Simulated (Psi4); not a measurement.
# UMP3/cc-pVTZ run of CH3 (methyl radical)

What is the vertical doublet–quartet gap of CH3 (methyl radical) at UMP3/cc-pVTZ? 

The results are computed with Psi4 1.11.

7 further runs of the same task are left out: 6 that didn't finish, 1 set aside as unsound or not needed.

**Experimental background.**

The values concern the free radical, except for two hyperfine splittings taken in condensed surroundings.

The adiabatic ionisation energy from ZEKE photoelectron spectroscopy of the gas-phase radical is 9.8380 ± 0.0004 eV, as compiled in [4]. Other reference works give 9.843 eV [5] and 9.84 eV [6] for the first ionisation energy.

The compiled electron affinity is 0.08 ± 0.03 eV [1]. Photoelectron imaging at 3.5 eV of a fragment from photodissociated pyruvate anions gave an adiabatic value of about 0.1 eV; the fragment was identified as CH₃⁻ with the help of a molecular dynamics simulation [2]. This is a consistency check rather than a finer measurement.

The compiled enthalpy of formation at 298 K is 145.7 kJ/mol [7] or 146.7 kJ/mol [8], and a standard value of 145.7 kJ/mol also appears in [9]. At 0 K it is 150.0 kJ/mol [8], the more direct counterpart of a calculation without thermal terms. At 298.16 K the gas has a compiled heat capacity Cp of 9.25 cal/(mol K) and an entropy of 46.38 cal/(mol K) [3].

The compiled H₂C–H dissociation energy is 462 kJ/mol [5], which matches a bond enthalpy near 298 K. A static well depth lies higher by roughly 30 kJ/mol, mainly because the radical loses zero-point energy when the bond breaks.

The radical is planar, with H–C–H angles of 120° [11]. Compiled C–H lengths are 1.074 Å [5], 1.079 Å [11] and 1.091 Å [10]. The last is unusually long against the accepted length of about 1.08 Å, and the other two are not a test at the level of a few thousandths of an ångström.

The isotropic ¹³C coupling, measured by EPR in liquid solution, is 3.85 mT as compiled in [13]. Out-of-plane vibration mixes carbon s character into the singly occupied orbital, so a calculation at the fixed planar geometry should fall below this value.

For CD₃, made by 248 nm photolysis of CD₃CN in a frozen ionic liquid at 50 K, the line separation is 3.3 G, against a quoted literature value of 3.4 G; the lines overlap the signal of another radical [12]. A calculated proton coupling must be divided by about 6.5 before its magnitude is compared.

Sources

[1] a printed reference work, on electron affinities of molecules and radicals
[2] "Photochemistry of the pyruvate anion produces CO2, CO, CH3–, CH3, and a low energy electron" (2022, doi:10.1038/s41467-022-28582-4)
[3] a printed reference work, on ab initio thermochemistry of hydrogen abstraction reactions
[4] a printed reference work, on photoelectron spectroscopy and thermochemistry of reactive organic molecules
[5] a printed reference work, on structure and properties of AH3 type molecules
[6] a printed reference work, on gas-phase proton affinities and ionisation energies
[7] a printed reference work, on hydrocarbon photochemistry in outer planet atmospheres
[8] a printed reference work, on gas-phase enthalpies of formation of atmospheric species
[9] a printed reference work, on standard thermodynamic properties of chemical substances
[10] a printed reference work, on fitting interatomic potentials for hydrocarbons
[11] a printed reference work, on INDO calculated versus experimental small molecule geometries
[12] "EPR Study of Radicals in Irradiated Ionic Liquids and Implications for the Radiation Stability of Ionic Liquid-Based Extraction Systems" (2007, arXiv:physics/0703027)
[13] a printed reference work, on EPR hyperfine couplings of sigma-type organic radicals

This is context; the session makes no direct comparison.

**1. The structure to begin with**

CH3: 4 atoms, total charge 0, spin state doublet. As SMILES, `[CH3]`. Geometry: relaxed at PBE0-D4/def2-TZVP.

Bond lengths: C1–H2 1.080 Å, C1–H3 1.080 Å, C1–H4 1.080 Å. Angles: H2–C1–H3 120.0°, H2–C1–H4 120.0°, H3–C1–H4 120.0°.

**2. The energy at UMP3/cc-pVTZ**

Contents of ch3.xyz:

```xyz
4
CH3
C      0.000000     0.000000     0.000000
H      0.091200     0.901900     0.587200
H     -0.883200    -0.167600    -0.598700
H      0.792000    -0.734300     0.011400
```

Contents of calc.py:

```python
import psi4

psi4.set_memory('1600 MB')
psi4.set_num_threads(1)
psi4.set_output_file('run.log', False)

with open('ch3.xyz') as f:
    atoms = ''.join(f.readlines()[2:])
geom = psi4.geometry('0 2\n' + atoms + 'symmetry c1')

psi4.set_options({
    'basis': 'cc-pVTZ',
    'reference': 'uhf',
    'puream': True,
    'e_convergence': 1e-09,
    'd_convergence': 1e-08,
    'scf_type': 'pk',
    'num_frozen_docc': 1,
    'maxiter': 100,
    'mp_type': 'conv',
})

energy_value = psi4.energy("mp3", molecule=geom)
print(f'mp3 energy: {energy_value:.10f} Eh')
for k, v in sorted(psi4.core.scalar_variables().items()):
    print(f'{k:45s} {v:18.10f}')
```

Started as:

```sh
$ python calc.py
```

run.log:

```text
[...]
  Running in c1 symmetry.
[...]
  Nuclear repulsion =    9.667585378401819
[...]
  Multiplicity = 2
[...]
  Nalpha       = 5
  Nbeta        = 4
[...]
    Number of basis functions: 72
[...]
   @UHF iter   1:   -39.54801034354941   -6.63241e-01   3.01957e-03 DIIS/ADIIS
[...]
   @UHF iter  10:   -39.57743614623286   -1.64846e-12   3.00920e-09 DIIS
[...]
   @S^2 Observed:                7.617585977E-01
[...]
    Orbital Energies [Eh]
    ---------------------
    Alpha Occupied:
       1A    -11.233603     2A     -0.946676     3A     -0.579454
       4A     -0.579441     5A     -0.384686
    Alpha Virtual:
       6A      0.149850     7A      0.222072     8A      0.222075
       9A      0.376907    10A      0.376917    11A      0.440672
      12A      0.488539    13A      0.620774    14A      0.664313
      15A      0.664324    16A      0.731562    17A      0.731568
      18A      1.029590    19A      1.067520    20A      1.091186
      21A      1.091200    22A      1.157691    23A      1.267651
      24A      1.267674    25A      1.442933    26A      1.442941
[...]
  @UHF Final Energy:   -39.57743614623286
   => Energetics <=
    Nuclear Repulsion Energy =              9.6675853784018191
    One-Electron Energy =                 -71.5693145403938331
    Two-Electron Energy =                  22.3242930157591601
    Total Energy =                        -39.5774361462328557
  UHF NO Occupations:
  HONO-2 :    3  A 1.9991002
  HONO-1 :    4  A 1.9959122
[...]
 Multipole Moments:
 ------------------------------------------------------------------------------------
     Multipole            Electronic (a.u.)      Nuclear  (a.u.)        Total (a.u.)
 ------------------------------------------------------------------------------------
 L = 1.  Multiply by 2.5417464519 to convert [e a0] to [Debye]
 Dipole X            :          0.0000062            0.0000000            0.0000062
 Dipole Y            :          0.0000110            0.0000000            0.0000110
 Dipole Z            :          0.0000577           -0.0000749           -0.0000172
 Magnitude           :                                                    0.0000213
[...]
	SCS-MP2 Total Energy (a.u.)        :   -39.74139246927759
	SOS-MP2 Total Energy (a.u.)        :   -39.74427653342933
[...]
	SOS-PI-MP2 Total Energy (a.u.)     :   -39.75711040936752
[...]
	MP2 Total Energy (a.u.)            :   -39.73562434097411
[...]
	SCS-MP3 Total Energy (a.u.)        :   -39.74592400147174
[...]
	MP3 Total Energy (a.u.)            :   -39.75375046975075
[...]
```

It took 18 s on 1 thread of Intel Xeon at 2.50GHz (Skylake/Cascade Lake), shared host; peak memory 0.52 GiB.

**3. The quartet at the same level**

Contents of input.inp:

```
memory 1600 MB

molecule m {
  0 4
  C
  H 1 1.080067
  H 1 1.08008 2 119.99905
  H 1 1.080088 2 120.00322 3 179.99526
  symmetry c1
  no_reorient
  no_com
}

set {
  basis cc-pVTZ
  reference uhf
  puream true
  e_convergence 1e-09
  d_convergence 1e-08
  scf_type pk
  num_frozen_docc 1
  maxiter 100
  mp_type conv
}

E, wfn = energy('mp3', return_wfn=True)
print_variables()
```

Started as:

```sh
$ psi4 -i input.inp -o input.out -n 1
```

input.out:

```text
[...]
  Running in c1 symmetry.
[...]
  Nuclear repulsion =    9.667587327768869
[...]
  Multiplicity = 4
[...]
  Nalpha       = 6
  Nbeta        = 3
[...]
    Number of basis functions: 72
[...]
   @UHF iter   1:   -39.14553002872614   -2.60760e-01   2.40169e-03 ADIIS/DIIS
[...]
   @UHF iter  19:   -39.18487308441244   -1.90781e-11   8.12433e-09 DIIS
[...]
   @S^2 Observed:                3.758891702E+00
[...]
    Orbital Energies [Eh]
    ---------------------
    Alpha Occupied:
       1A    -11.357734     2A     -1.137357     3A     -0.785206
       4A     -0.694454     5A     -0.518554     6A     -0.133840
    Alpha Virtual:
       7A      0.140365     8A      0.164448     9A      0.296708
      10A      0.312939    11A      0.361230    12A      0.395437
      13A      0.521023    14A      0.567954    15A      0.568006
      16A      0.622415    17A      0.655180    18A      0.939230
      19A      0.975766    20A      0.997765    21A      1.006405
      22A      1.074880    23A      1.188481    24A      1.189744
      25A      1.358075    26A      1.369934    27A      1.450177
[...]
  @UHF Final Energy:   -39.18487308441244
   => Energetics <=
    Nuclear Repulsion Energy =              9.6675873277688691
    One-Electron Energy =                 -70.2436929132067434
    Two-Electron Energy =                  21.3912325010254314
    Total Energy =                        -39.1848730844124447
  UHF NO Occupations:
  HONO-2 :    4  A 1.0000000
  HONO-1 :    5  A 1.0000000
[...]
 Multipole Moments:
 ------------------------------------------------------------------------------------
     Multipole            Electronic (a.u.)      Nuclear  (a.u.)        Total (a.u.)
 ------------------------------------------------------------------------------------
 L = 1.  Multiply by 2.5417464519 to convert [e a0] to [Debye]
 Dipole X            :         -0.0000343            0.0000579            0.0000236
 Dipole Y            :         -1.1110461            0.0000242           -1.1110218
 Dipole Z            :          0.6414622           -0.0000405            0.6414218
 Magnitude           :                                                    1.2828840
[...]
	SCS-MP2 Total Energy (a.u.)        :   -39.31642342357907
	SOS-MP2 Total Energy (a.u.)        :   -39.31551883991896
[...]
	SOS-PI-MP2 Total Energy (a.u.)     :   -39.32556851341946
[...]
	MP2 Total Energy (a.u.)            :   -39.31823259089932
[...]
	SCS-MP3 Total Energy (a.u.)        :   -39.32081103562601
[...]
	MP3 Total Energy (a.u.)            :   -39.33578303908705
[...]
```

Wall time 19 s (1 thread of Intel Xeon at 2.50GHz (Skylake/Cascade Lake), shared host); peak memory 0.56 GiB.

**4. Summary of results**

Level: UMP3/cc-pVTZ, 1 core orbital frozen.

| quantity | value |
| --- | --- |
| doublet: total energy | -39.75375 Eh |
| doublet: HOMO energy (Hartree–Fock orbitals) (highest over α and β) | -10.47 eV |
| doublet: LUMO energy (Hartree–Fock orbitals) (lowest over α and β) | 3.32 eV |
| doublet: correlation energy (1 core orbital frozen) | -176.3 mEh |
| doublet: ⟨S²⟩ of the reference determinant | 0.762 |
| quartet: total energy | -39.33578 Eh |
| quartet: HOMO energy (Hartree–Fock orbitals) (highest over α and β) | -3.64 eV |
| quartet: correlation energy (1 core orbital frozen) | -150.9 mEh |
| quartet: ⟨S²⟩ of the reference determinant | 3.759 |
| vertical energy of the quartet above the doublet | 11.373 eV |

What this shows: At this shape the quartet lies 11.37 eV (262 kcal/mol) above the doublet.
